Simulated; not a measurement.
# A point defect in GaAs: Mg on a Ga site, part 3 of 3

What does a Mg on a Ga site cost in GaAs, and how do its neighbours move? It is set in a cell of 32 host atoms, in the charges 0, -1.

DFT PBEsol, scalar-relativistic, plane waves, PAW. Earlier steps stand in the parts before.

### 13 Relaxing the defect, charge -1

The start is the relaxed geometry of the nearest charge, nudged a little.

Contents of input.yaml:

```yaml
crystal:
  lattice:
    - [-5.6579528183, 5.6579528183, -5.6579528183]
    - [5.6579528183, 5.6579528183, 5.6579528183]
    - [5.6579528183, -5.6579528183, -5.6579528183]
  atoms:
    - { symbol: Mg, position: [0.2454549722, 0.7499174816, 6.49494e-05] }
    - { symbol: Ga, position: [-0.0038736264, -0.0010951201, 0.0005227168] }
    - { symbol: Ga, position: [0.4984350624, 0.7501583954, 0.7468880739] }
    - { symbol: Ga, position: [0.7497216465, 0.2501836696, 0.0005130586] }
    - { symbol: Ga, position: [0.2497967833, -0.001162237, 0.7469027865] }
    - { symbol: Ga, position: [0.4984662493, 0.4965666202, 0.0004794979] }
    - { symbol: Ga, position: [0.001091766, 0.2478304984, 0.7518192253] }
    - { symbol: Ga, position: [0.7497320255, 0.7501474492, 0.5005325341] }
    - { symbol: Ga, position: [0.5034015217, 0.0037848837, 0.5027996393] }
    - { symbol: Ga, position: [0.7474009076, 0.5013946615, 0.7517758758] }
    - { symbol: Ga, position: [-0.0038498749, 0.7501653138, 0.2492656497] }
    - { symbol: Ga, position: [0.2496949484, 0.2501155242, 0.5004857416] }
    - { symbol: Ga, position: [0.0010770957, 0.501453308, 0.4981505528] }
    - { symbol: Ga, position: [0.7520279739, 0.0037213587, 0.2540749348] }
    - { symbol: Ga, position: [0.5033957127, 0.2524545306, 0.2541516671] }
    - { symbol: Ga, position: [0.2498052637, 0.4965288769, 0.2491910354] }
    - { symbol: As, position: [0.2533768671, 0.748615414, 0.7414132774] }
    - { symbol: As, position: [-0.0005599932, -0.0025324603, 0.7501775548] }
    - { symbol: As, position: [0.5000797609, 0.7501640174, 0.498180232] }
    - { symbol: As, position: [0.7521106905, 0.2524739616, 0.7531858176] }
    - { symbol: As, position: [0.2497842062, 0.0004993446, 0.498200295] }
    - { symbol: As, position: [0.4970499176, 0.4997979763, 0.7501206135] }
    - { symbol: As, position: [0.0023612092, 0.2524509989, 0.5028124584] }
    - { symbol: As, position: [0.7474176806, 0.7501404551, 0.2508725435] }
    - { symbol: As, position: [0.5070496306, 0.0085740322, 0.2596260706] }
    - { symbol: As, position: [0.752113587, 0.5028203178, 0.5028529818] }
    - { symbol: As, position: [-0.0109678254, 0.7537805195, 0.0043386845] }
    - { symbol: As, position: [0.2497655297, 0.2478114887, 0.2508588074] }
    - { symbol: As, position: [-0.0005519796, 0.4998100197, 0.2478124923] }
    - { symbol: As, position: [0.7473888221, 0.0005102635, 0.0004898737] }
    - { symbol: As, position: [0.5000702269, 0.2478549668, 0.0005355126] }
    - { symbol: As, position: [0.2508626971, 0.4911544291, 0.0017877562] }
  host:
    lattice:
      - [0.0, 2.8289764091, 2.8289764091]
      - [2.8289764091, 0.0, 2.8289764091]
      - [2.8289764091, 2.8289764091, 0.0]
    atoms:
      - { symbol: Ga, position: [0.0, 0.0, 0.0] }
      - { symbol: As, position: [0.75, 0.75, 0.75] }
total_charge: -1
basis:
  ecutwfc: 420
  xc_grid: 2
kpoints:
  mp_grid: { grid: [3, 3, 3], shift: [0.0, 0.0, 0.0] }
hamiltonian:
  xc: pbesol
scf:
  occupations: { method: gaussian, width: 0.02 }
output:
  forces: true
  stress: false
  eigenvalues: true
  charged_corrections:
    defect_position: [0.25, 0.75, 0.0]
    epsilon: [[16.1952, 0.0, 0.0], [0.0, 16.1952, 0.0], [0.0, 0.0, 16.1952]]
  write_density: true
  write_potential: true
  elf: true
  volumetric_format: npy
relax:
  adjacent_minimum: "off"
  f_tol: 0.025
  max_steps: 45
```

Started as:

```bash
$ dft run input.yaml --threads 4 --pin off --max-ram 8192MiB --backend cpu --events-out ev --progress --plain --runs-dir out
```

Log, shortened:

```text
Warning: RAYON_NUM_THREADS=4 ignored (pool sized by the plan → 4); use --threads N
[...]
Pseudopotentials: kind: paw
Pseudopotential: Mg, paw, valence charge 10, recommended cutoff 420 eV (normal), Mg.paw
Pseudopotential: Ga, paw, valence charge 13, recommended cutoff 420 eV (normal), Ga.paw
Pseudopotential: As, paw, valence charge 15, recommended cutoff 420 eV (normal), As.paw
Functional definition: PBEsol
[...]
Crystal: 32 atoms, lattice volume = 724.499 Å³
[...]
  F (periodic)     = -135070.315755  (uncorrected; the corrections below are reported, never added to it)
[...]
  F Makov-Payne    = -135070.172781  (F + E_corr1; no measured alignment; for a localised charge, not one spread in a band: unchecked)
  no potential alignment in this run, which stands beside a crystal: run the host's input off dft write-host-input, and read the two finished runs by dft place-levels (neither reads a slab, a wire or a sheet, whose cell leaves a vacuum)
--- Band table (eV; the first three rows and the last of 14) ---
[...]
```

### 14 The output, continued: Mg on a Ga site (a), charge -1, atoms relaxed at the host's cell

Output, continued:

```text
  k-point 1: bands = ["-66.6745", "-33.6202", "-33.6202", "-33.6201", "-27.2526", "-27.2524", "-27.2524", "-27.2521", "-27.2521", "-27.2520", "-27.2520", "-27.2519", "-27.2519", "-27.2518", "-27.2518", "-27.2517", "-27.2517", "-27.2516", "-27.2516", "-27.2515", "-27.2515", "-27.2514", "-27.2513", "-27.2513", "-27.2512", "-27.2510", "-27.2510", "-27.2509", "-27.2503", "-27.2501", "-27.2499", "-27.2498", "-27.2496", "-27.2495", "-27.2495", "-27.2494", "-27.2494", "-27.2493", "-27.2493", "-27.2492", "-27.2418", "-27.2418", "-27.2418", "-27.2416", "-27.2416", "-27.2416", "-27.2416", "-27.2415", "-27.2415", "-27.2415", "-27.2414", "-27.2414", "-27.2414", "-27.2413", "-27.2413", "-27.2412", "-27.2412", "-27.2412", "-27.2411", "-27.2410", "-27.2410", "-27.2408", "-27.2408", "-27.2408", "-26.8743", "-26.8743", "-26.8742", "-26.8742", "-26.8741", "-26.8741", "-26.8738", "-26.8738", "-26.8108", "-26.8107", "-26.8107", "-26.8106", "-26.8105", "-26.8104", "-26.8101", "-26.8101", "-26.7976", "-26.7969", "-26.7968", "-26.7965", "-6.9669", "-6.9649", "-6.9644", "-6.9546", "-6.9511", "-6.9503", "-6.9503", "-6.9471", "-6.9407", "-6.9331", "-6.9326", "-6.9286", "-6.9132", "-6.9112", "-6.9035", "-6.8744", "-6.8575", "-6.8551", "-6.8488", "-6.8452", "-6.8434", "-6.8434", "-6.8420", "-6.8404", "-6.8400", "-6.8396", "-6.8381", "-6.8372", "-6.8365", "-6.8360", "-6.8352", "-6.8337", "-6.8330", "-6.8325", "-6.8309", "-6.8287", "-6.8286", "-6.8276", "-6.8251", "-6.8241", "-6.8241", "-6.8220", "-6.8178", "-6.8168", "-6.8143", "-6.8042", "-6.8037", "-6.7985", "-6.7955", "-6.7928", "-6.7901", "-6.7892", "-6.7888", "-6.7883", "-6.7881", "-6.7878", "-6.7851", "-6.7838", "-6.7838", "-6.7834", "-6.7830", "-6.7825", "-6.7813", "-6.7809", "-6.7801", "-6.7796", "-6.7777", "-6.7776", "-6.7759", "-6.7748", "-6.7744", "-6.7737", "-6.7735", "-6.7708", "-6.7700", "-4.5615", "-3.9653", "-3.5102", "-3.4807", "-3.4517", "-3.3257", "-2.9830", "-2.9476", "-2.8007", "-2.7677", "-2.7270", "-2.6376", "-2.5180", "-2.4592", "-2.3626", "-2.2273", "1.1983", "1.4459", "1.5064", "1.5232", "1.5342", "1.5577", "1.6367", "1.9586", "2.1113", "2.3080", "2.4914", "2.5431", "2.5809", "3.4921", "3.9686", "4.1220", "4.4526", "4.5686", "4.6008", "4.6208", "4.7202", "4.7631", "4.9059", "5.1044", "5.1325", "5.2431", "5.3325", "5.4726", "5.6237", "5.6866", "5.6946", "5.7824", "5.8427", "5.8576", "5.9918", "6.0171", "6.1231", "6.1628", "6.2881", "6.2982", "6.3980", "6.7073", "6.7733", "6.8582", "6.9496", "7.3739", "7.4688", "7.8859", "9.5779", "9.7904", "9.8027", "9.9189", "10.1401", "10.2851", "10.3236", "10.3806", "10.3813", "10.4130", "10.5641", "10.6239", "10.7416", "10.8320", "10.8570", "11.0556", "11.1851", "11.3063", "11.5833", "11.7332", "11.8348", "11.8701", "12.0168", "12.0694", "12.1129", "12.1333", "12.2343", "12.2599", "12.3323", "12.3349", "12.4640", "12.6627", "12.7751", "12.8476", "12.9655", "13.0676", "13.3887", "13.4056", "13.4077", "13.5486", "13.6918", "13.8310", "14.0381", "14.1023", "14.1039"]
[... 2 lines left out ...]
--- Relaxed structure (3 steps of the walk, 3 accepted, 0 SCFs on fresh bases) ---
  F+E_penalty+E_count = -135070.31575500 eV   max|allowed force component| = 1.292e-3 eV/Å
  atoms:
    - { symbol: Mg, position: [0.24951641339491865, 0.7501697858908075, 0.0006211673508583204] }
    - { symbol: Ga, position: [-0.004388683279736148, -0.0016211322081695655, 0.000668685153553696] }
    - { symbol: Ga, position: [0.4978172673783464, 0.750192800675487, 0.7466123138797902] }
    - { symbol: Ga, position: [0.7496317386807115, 0.25020294135082843, 0.0006417316285503294] }
    - { symbol: Ga, position: [0.2496929422412112, -0.0016650794918122713, 0.7466143861133561] }
    - { symbol: Ga, position: [0.49782001244670787, 0.4961630510664365, 0.0006493847388723386] }
    - { symbol: Ga, position: [0.0015544773391044653, 0.2479700145241912, 0.7525223080270167] }
    - { symbol: Ga, position: [0.7496389682296896, 0.750181018599648, 0.5006600506161448] }
    - { symbol: Ga, position: [0.5037505493283926, 0.0042686690893350854, 0.5028464785599347] }
    - { symbol: Ga, position: [0.747429953962827, 0.5020091956967306, 0.7524803707231573] }
    - { symbol: Ga, position: [-0.004376351046495364, 0.7502028914958093, 0.2488361608868067] }
    - { symbol: Ga, position: [0.24961727142536674, 0.2501637597117832, 0.5006325135070053] }
    - { symbol: Ga, position: [0.0015522851581454035, 0.5020534472890038, 0.49843243663614595] }
    - { symbol: Ga, position: [0.7518482246465681, 0.004213626476242377, 0.25468015338991223] }
    - { symbol: Ga, position: [0.5037632929186195, 0.25240256916893394, 0.2547489598872764] }
    - { symbol: Ga, position: [0.2496874561009574, 0.49613691536861304, 0.24878886293263652] }
    - { symbol: As, position: [0.2496728449740928, 0.7501832488963459, 0.7425086531751374] }
    - { symbol: As, position: [-0.0007217858444922287, -0.002554904913572187, 0.7502583279642554] }
    - { symbol: As, position: [0.5000500009372592, 0.750204951557877, 0.4983444519480215] }
    - { symbol: As, position: [0.7520180206289494, 0.25250863322655087, 0.7533741079547858] }
    - { symbol: As, position: [0.2496939255397129, 0.000595571099825179, 0.4983530615306926] }
    - { symbol: As, position: [0.4969170322609156, 0.4997703920579307, 0.750224189790963] }
    - { symbol: As, position: [0.00234476307414673, 0.25248971970537665, 0.5029571784088649] }
    - { symbol: As, position: [0.7473511001545308, 0.7501856138726792, 0.2510678650184163] }
    - { symbol: As, position: [0.5077855460020221, 0.008297916653267068, 0.25875570331340814] }
    - { symbol: As, position: [0.7520287008376899, 0.5029235377080414, 0.5029923401835233] }
    - { symbol: As, position: [-0.00860757917636984, 0.7501978065566767, 0.0006551242836467241] }
    - { symbol: As, position: [0.24969435554172598, 0.24788359613730238, 0.25106616061315323] }
    - { symbol: As, position: [-0.00071827349368353, 0.49978975566073824, 0.24790916231328328] }
    - { symbol: As, position: [0.7473349421025084, 0.0006087378888716133, 0.0006483864508505244] }
    - { symbol: As, position: [0.5000549758377721, 0.2479023888138539, 0.0006817604749413397] }
    - { symbol: As, position: [0.24967506659788327, 0.49205951997436537, 0.0006504728450370256] }
```

Wall time 14 min (4 threads of Arm Neoverse N1, shared host); peak memory 4.8 GiB.

The steps of the relaxation:

| step | energy from step 1 (eV/cell) | largest force component (eV/Å) |
| --- | --- | --- |
| 1 | 0.0000 | 0.4692 |
| 2 | -0.0296 | 0.0740 |
| 3 | -0.0315 | 0.0013 |

Step 1 is the start.

Largest move: As27, 0.06 Å.

The maps below use the cell's axes, with the origin moved to put the defect at the centre.

Density in a lattice plane of the grid's cell (edges 9.80 and 9.80 Å, at 0.505 of the third edge), which holds Mg and Ga and As.

Ten even steps from ' ' (0.01 e/Å³) to '@' (44.46 e/Å³):
```
::                                ::::        ..
                                                
                                                
..                                              
**..      ::%%..                              ::
::        ::::                                ::
                                                
                                                
                                                
          --++..      ::++..                    
          ::..        ....                      
                                                
                                                
                                                
                      ::++::      ::%%..        
                      ::--        ::::          
                                                
                                                
                                                
@@..                              ::**::      ::
```
Columns run along the first of these edges and rows up along the second, over one cell in 24 and 20 even steps from the bottom left corner. Atoms in the plane (fractional): Mg at (0.49, 0.49), Ga at (0.74, 0.24), Ga at (0.99, 0.99), Ga at (0.24, 0.74), As at (0.49, 0.23), As at (0.74, 0.99), As at (0.99, 0.74), As at (0.24, 0.49).

ELF in the same plane.

Ten even steps from ' ' (0.01) to '@' (0.86):
```
  ::--::                    --****----**%%++::  
==++++--......::::..        ==##########**--::--
%%%%##**==--::::--::..      ::++**++==--..--**%%
++++##%%==::....::::..        ......    ..==####
::--%%##::  ..  ::::                    ::****::
--##%%++::    ::::::                    ==****--
##**++------==++++--..    ......        ==######
==::..--**%%%%%%####++..      ....      ::++**++
    ..**####++**%%@@--..==--              ......
    ==##**::::++@@%%..==::==                    
  ..++##**::==%%@@++..====::  ..                
  ..++####**##%%##::  ..::++##==..  ....::..    
  ..--++++++==--..::**@@@@@@%%**==::::::--::..  
      ......    ..++%%%%########==::....::::..  
                ::**##--::--####--  ..  ::::..  
                --****::::**%%++::    ::--::    
..::::..        --**##**######==::::--++++--....
::::----..      --++******==::::++##@@%%##**==::
....::::..      ..::::::..    ==####++++##%%==::
::  --::..                  ::++**--::--%%##--  
```
Columns run along the first of these edges and rows up along the second, over one cell in 24 and 20 even steps from the bottom left corner. Atoms in the plane (fractional): Mg at (0.49, 0.49), Ga at (0.74, 0.24), Ga at (0.99, 0.99), Ga at (0.24, 0.74), As at (0.49, 0.23), As at (0.74, 0.99), As at (0.99, 0.74), As at (0.24, 0.49).

Both are smooth fields of the valence electrons: close to the nuclei they are not physical.

Maxima of ELF outside the ion cores: 0.89 on the As–Mg line, 1.2 Å from As; 0.79 on the As–Ga line, 1.1 Å from As.

### 15 Putting the energies together

| charge | E(defect cell) - E(host) (eV) | image and alignment correction (eV) | over the neutral state, Fermi level at the valence top (eV) | formation energy (eV) | moment over the host's (μB) | largest move (Å) | neighbours |
| --- | --- | --- | --- | --- | --- | --- | --- |
| 0 | 1831.521 | 0.000 | 0.000 | 0.37 | 0.00 | 0.09 | 4 As at 2.54 Å |
| -1 | 1839.422 | 0.206 | 0.090 | 0.46 | 0.00 | 0.08 | 4 As at 2.53 Å |

Atoms are taken from and returned to the elements' standard states: Ga -3743.202 eV, Mg -1912.050 eV an atom at this level. Charged cells are corrected for image charges with the static dielectric tensor and aligned with the host's potential at far atoms (dft place-levels); the valence top of the host lies at 8.019 eV on the runs' scale, and no band-filling term is added.

| Fermi level (eV) | charge 0 | charge -1 |
| --- | --- | --- |
| 0.00 | 0.37 | 0.46 |
| 0.11 | 0.37 | 0.35 |
| 0.21 | 0.37 | 0.25 |
| 0.32 | 0.37 | 0.14 |
| 0.43 | 0.37 | 0.03 |

### 16 Summary of results

The summary covers parts 1 to 3. Changes of volume or cell count from the first structure of part 1.

```
                                                                  quantity                                                                      value
                                               relaxed cell (conventional)  a = 5.658 Å, b = 5.658 Å, c = 5.658 Å, α = 90.00°, β = 90.00°, γ = 90.00°
                                                      space group (0.01 Å)                                                            F-43m (No. 216)
                                                                    volume                                                              22.64 Å³/atom
   formation energy (elements from runs with the same settings, not shown)                                                              -0.32 eV/atom
                                                                  host gap                                                                    0.43 eV
                                                 formation energy, neutral                                                                    0.37 eV
                                                           moment, neutral                                                                    0.00 μB
                nearest atoms after relaxation, one image of each, neutral                                                             4 As at 2.54 Å
                                        level (0/-1) above the valence top                                                                    0.09 eV
step 4, run with xc_grid 2, mp_grid.shift [0.5, 0.5, 0.5] (against step 3)               -0.7 meV/atom; the gap on the mesh goes from 0.43 to 0.99 eV
```

The relaxed volume is 4.7 % smaller than at the start. A measured lattice constant a of GaAs is 5.65325 Å (298 K; a printed reference work, textbook); the calculated 5.658 Å misses it by +0.1 %. That is the cell relaxed with PBEsol, without thermal expansion or zero-point motion. Forming the neutral defect takes 0.37 eV with the elements as reservoirs. The neutral defect adds no moment in this cell, where a carrier can spread over band states. Among the charges computed the stable one is 0 at the valence top, changing to -1 at 0.09 eV, in a gap of 0.43 eV. The alignment term, up to 0.06 eV here, is marked as doubtful by the program in a cell of this size. Levels are placed in the host's Kohn-Sham gap, which is usually too small at this level and squeezes them. A cell of 32 sites leaves finite-size errors of tenths of an eV, or more where the defect fills or empties host bands. Other minima may exist. Where the defect's electrons or holes spill into a band, band filling in so small a cell adds more. Some runs ended without the moments they were started with.
